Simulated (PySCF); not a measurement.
# One shape, several levels: doublet [SO3]−

Aim: a comparison of 6 runs (U-wB97M-V/6-311+G**, UB2PLYP/6-311+G**, UB3LYP/6-311+G**, UBHLYP/6-311+G**, UM06-2X/6-311+G**, UPBE0/6-311+G**) of doublet [SO3]−. 

The results are computed with PySCF 2.14.0.

3 further runs of the same task are left out: 3 set aside as unsound or not needed.

**What is known from experiment.**

Sulfur trioxide, SO₃, free molecule

The free SO₃ molecule is planar with D₃h symmetry, its three equivalent S–O bonds having strong multiple-bond character and a length of 1.4198 Å from infrared spectroscopy, a compiled value [8]. Removing one oxygen atom to leave SO₂ takes 342.7 kJ/mol in a reference compilation [7]. A static well depth exceeds the zero-kelvin dissociation energy by roughly 14 kJ/mol, the zero-point energy lost when the bond breaks.

For formation of the gas from the elements, reference works give enthalpies of −94.6 kcal/mol at 298.16 K [1], −94.39 kcal/mol at 298.15 K [2] and −395.4 kJ/mol [3]; these agree to within about 1 kJ/mol. The compiled standard molar entropy of the gas is 256.65 J/(mol K) at 298.15 K [4].

The electrons are firmly held, with a compiled first ionisation energy of 12.82 eV [6]. The oxygen atoms are only weakly basic: the compiled proton affinity is 588.3 kJ/mol [5], well below that of water.

The asymmetric stretch ν₃ is represented by an infrared band at 1396 cm⁻¹, assigned to SO₃ in an SO₂-containing mixed ice irradiated with soft X-rays at 50 K [9]. The same table also lists the band for unirradiated ice at 90 K [9], which makes its assignment to an irradiation product uncertain. It belongs in any case to a molecule in ice, and is a poor reference for the free molecule.

Sources

[1] a printed reference work, on thermodynamic properties and molecular dipole moments tables
[2] a printed reference work, on heats and free energies of formation of compounds
[3] a printed reference work, on standard thermodynamic properties of inorganic and organic substances
[4] a printed reference work, on thermochemical data of inorganic oxides and sulfates
[5] a printed reference work, on gas-phase proton affinities of small molecules
[6] a printed reference work, on ionisation energies of gas-phase atoms and small molecules
[7] a printed reference work, on melting points, boiling points and bond dissociation energies
[8] a printed reference work, on gas-phase molecular structures of inorganic molecules
[9] "The effect of broadband soft X-rays in SO2-containing ices: Implication on the photochemistry of ices towards young stellar objects" (2015, arXiv:1509.00237)

The runs below aren't set against these values.

## 1. The structure to begin with

The species is [SO3]− (4 atoms), meant as a doublet with charge -1. SMILES of the parent species: `O=S(=O)=O`. The coordinates come from a PBE0-D4/def2-TZVP relaxation. That shape belongs to the parent species and isn't relaxed for this state.

Bond lengths: O1–S2 1.419 Å, S2–O3 1.419 Å, S2–O4 1.419 Å. Angles: O1–S2–O3 120.0°, O1–S2–O4 120.0°, O3–S2–O4 120.0°.

## 2. A single-point energy at U-wB97M-V/6-311+G(d,p) (run 1)

File calc.py:

```python
from pyscf import gto, dft

molecule = gto.M(
    atom='''
O     -2.119460    -1.293725     1.014254
S      0.000019    -0.000057    -0.000076
O      2.473538    -0.619225     0.832349
O     -0.354097     1.913008    -1.846546
''',
    unit='bohr',
    charge=-1,
    spin=1,
    max_memory=1860,
    verbose=3,
    basis='6-311+g**',
)

mf = dft.UKS(molecule, xc='wb97m-v')
mf.grids.level = 5
mf.nlcgrids.level = 1
mf.conv_tol = 1e-10
mf.kernel()
if not mf.converged:
    mf = mf.newton().run(mf.mo_coeff, mf.mo_occ)

e_tot = mf.e_tot
print('E = %.10f Eh' % e_tot)
```

Run with:

```
$ OMP_NUM_THREADS=1 python calc.py
```

The log of the run:

```text
WARN: HOMO -0.09082204128089 >= LUMO -0.090822041280892

converged SCF energy = -623.770860443931  <S^2> = 0.75279273  2S+1 = 2.0027908
E = -623.7708604439 Eh
```

It took 1.7 min on 1 thread of Arm Neoverse V2, shared host; peak memory 0.55 GiB.

## 3. A single-point energy at UB2PLYP/6-311+G(d,p) (run 2)

File input.xyz:

```xyz
4

O     -1.121570    -0.684610     0.536720
S      0.000010    -0.000030    -0.000040
O      1.308940    -0.327680     0.440460
O     -0.187380     1.012320    -0.977150
```

File calc.py:

```python
from pyscf import gto, dft, mp

mol = gto.Mole()
mol.atom = 'input.xyz'
mol.verbose = 3
mol.charge = -1
mol.max_memory = 1860
mol.basis = '6-311+g**'
mol.spin = 1
mol.build()

mf = dft.UKS(mol)
mf.xc = '0.53*HF + 0.47*B88, 0.73*LYP'
mf.grids.level = 5
mf.conv_tol = 1e-10
mf.kernel()
if not mf.converged:
    mf = mf.newton().run(mf.mo_coeff, mf.mo_occ)

pt = mp.MP2(mf, frozen=8).run()
energy = mf.e_tot + 0.27 * pt.e_corr
print('PT2 part  %.8f' % (0.27 * pt.e_corr))
print('Final energy', energy)
```

Run with:

```
$ OMP_NUM_THREADS=1 python calc.py
```

The log of the run:

```text
WARN: HOMO -0.092907293348022 >= LUMO -0.0929072933480155

converged SCF energy = -623.286399301705  <S^2> = 0.75870997  2S+1 = 2.0086911
E(UMP2) = -624.188966669832  E_corr = -0.902567368126405
E(SCS-UMP2) = -624.14562129331  E_corr = -0.859221991604998
PT2 part  -0.24369319
Final energy -623.5300924910995
```

It took 29 s on 1 thread of Arm Neoverse V2, shared host; peak memory 0.49 GiB.

Run 3 isn't shown in full; the table further down has it.

## 4. A single-point energy at UBHLYP/6-311+G(d,p) (run 4)

File job.py:

```python
from pyscf import gto, dft

mol = gto.M(
    atom=[
    ('O', (-1.121570, -0.684610, 0.536720)),
    ('S', (0.000010, -0.000030, -0.000040)),
    ('O', (1.308940, -0.327680, 0.440460)),
    ('O', (-0.187380, 1.012320, -0.977150)),
],
    basis='6-311+g**',
    verbose=3,
    charge=-1,
    max_memory=1860,
    spin=1,
)

calc0 = dft.UKS(mol, xc='bhandhlyp')
calc0.grids.level = 5
calc0.conv_tol = 1e-10
calc0.kernel()
if not calc0.converged:
    calc0 = calc0.newton().run(calc0.mo_coeff, calc0.mo_occ)

e_tot = calc0.e_tot
print('E = %.10f Eh' % e_tot)
```

Run with:

```
$ OMP_NUM_THREADS=1 python job.py
```

The log of the run:

```text
WARN: HOMO -0.104906644144796 >= LUMO -0.104906644144802

converged SCF energy = -623.721934801148  <S^2> = 0.75783417  2S+1 = 2.0078189
E = -623.7219348011 Eh
```

Wall time 28 s (1 thread of Arm Neoverse V2, shared host); peak memory 0.49 GiB.

Run 5 isn't shown in full; the table further down has it.

## 5. A single-point energy at UPBE0/6-311+G(d,p) (run 6)

File job.py:

```python
from pyscf import gto, dft

molecule = gto.M(
    atom=[
    ('O', (-1.121570, -0.684610, 0.536720)),
    ('S', (0.000010, -0.000030, -0.000040)),
    ('O', (1.308940, -0.327680, 0.440460)),
    ('O', (-0.187380, 1.012320, -0.977150)),
],
    charge=-1,
    verbose=3,
    spin=1,
    basis='6-311+g**',
    max_memory=1860,
)

mf = dft.UKS(molecule, xc='pbe0')
mf.grids.level = 5
mf.conv_tol = 1e-10
mf.kernel()
if not mf.converged:
    mf = mf.newton().run(mf.mo_coeff, mf.mo_occ)

energy = mf.e_tot
print(f'total energy: {energy:.8f} hartree')
```

Run with:

```
$ OMP_NUM_THREADS=1 python job.py
```

The log of the run:

```text
WARN: HOMO -0.121222625198654 >= LUMO -0.121222625198666

converged SCF energy = -623.475070012081  <S^2> = 0.75406838  2S+1 = 2.0040642
total energy: -623.47507001 hartree
```

It took 30 s on 1 thread of Arm Neoverse V2, shared host; peak memory 0.49 GiB.

## 6. All runs side by side

```tsv
run	level	nlc grid	frozen core orbitals	energy (Eh)	HOMO energy (eV)	LUMO energy (eV)	⟨S²⟩	wall time
1	U-wB97M-V/6-311+G**	1	–	-623.770860	0.21	4.82	0.753	1.7 min
2	UB2PLYP/6-311+G**	–	8	-623.530092	1.11	4.41	0.759	29 s
3	UB3LYP/6-311+G**	–	–	-623.860637	2.57	3.40	0.754	30 s
4	UBHLYP/6-311+G**	–	–	-623.721935	1.07	4.22	0.758	28 s
5	UM06-2X/6-311+G**	–	–	-623.743232	1.12	4.15	0.755	97 s
6	UPBE0/6-311+G**	–	–	-623.475070	2.39	3.64	0.754	30 s
```

## 7. What came out

```
                                 quantity          value
                      run 6: total energy  -623.47507 Eh
run 6: HOMO energy (highest over α and β)        2.39 eV
 run 6: LUMO energy (lowest over α and β)        3.64 eV
                              run 6: ⟨S²⟩          0.754
```

**Reading.** Totals of different functionals can't be ranked against each other. In runs 1, 2, 3, 4, 5, 6 the HOMO lies above zero, so the outermost electron may be held by the basis alone. All runs together took 5.3 min, the longest 1.7 min.
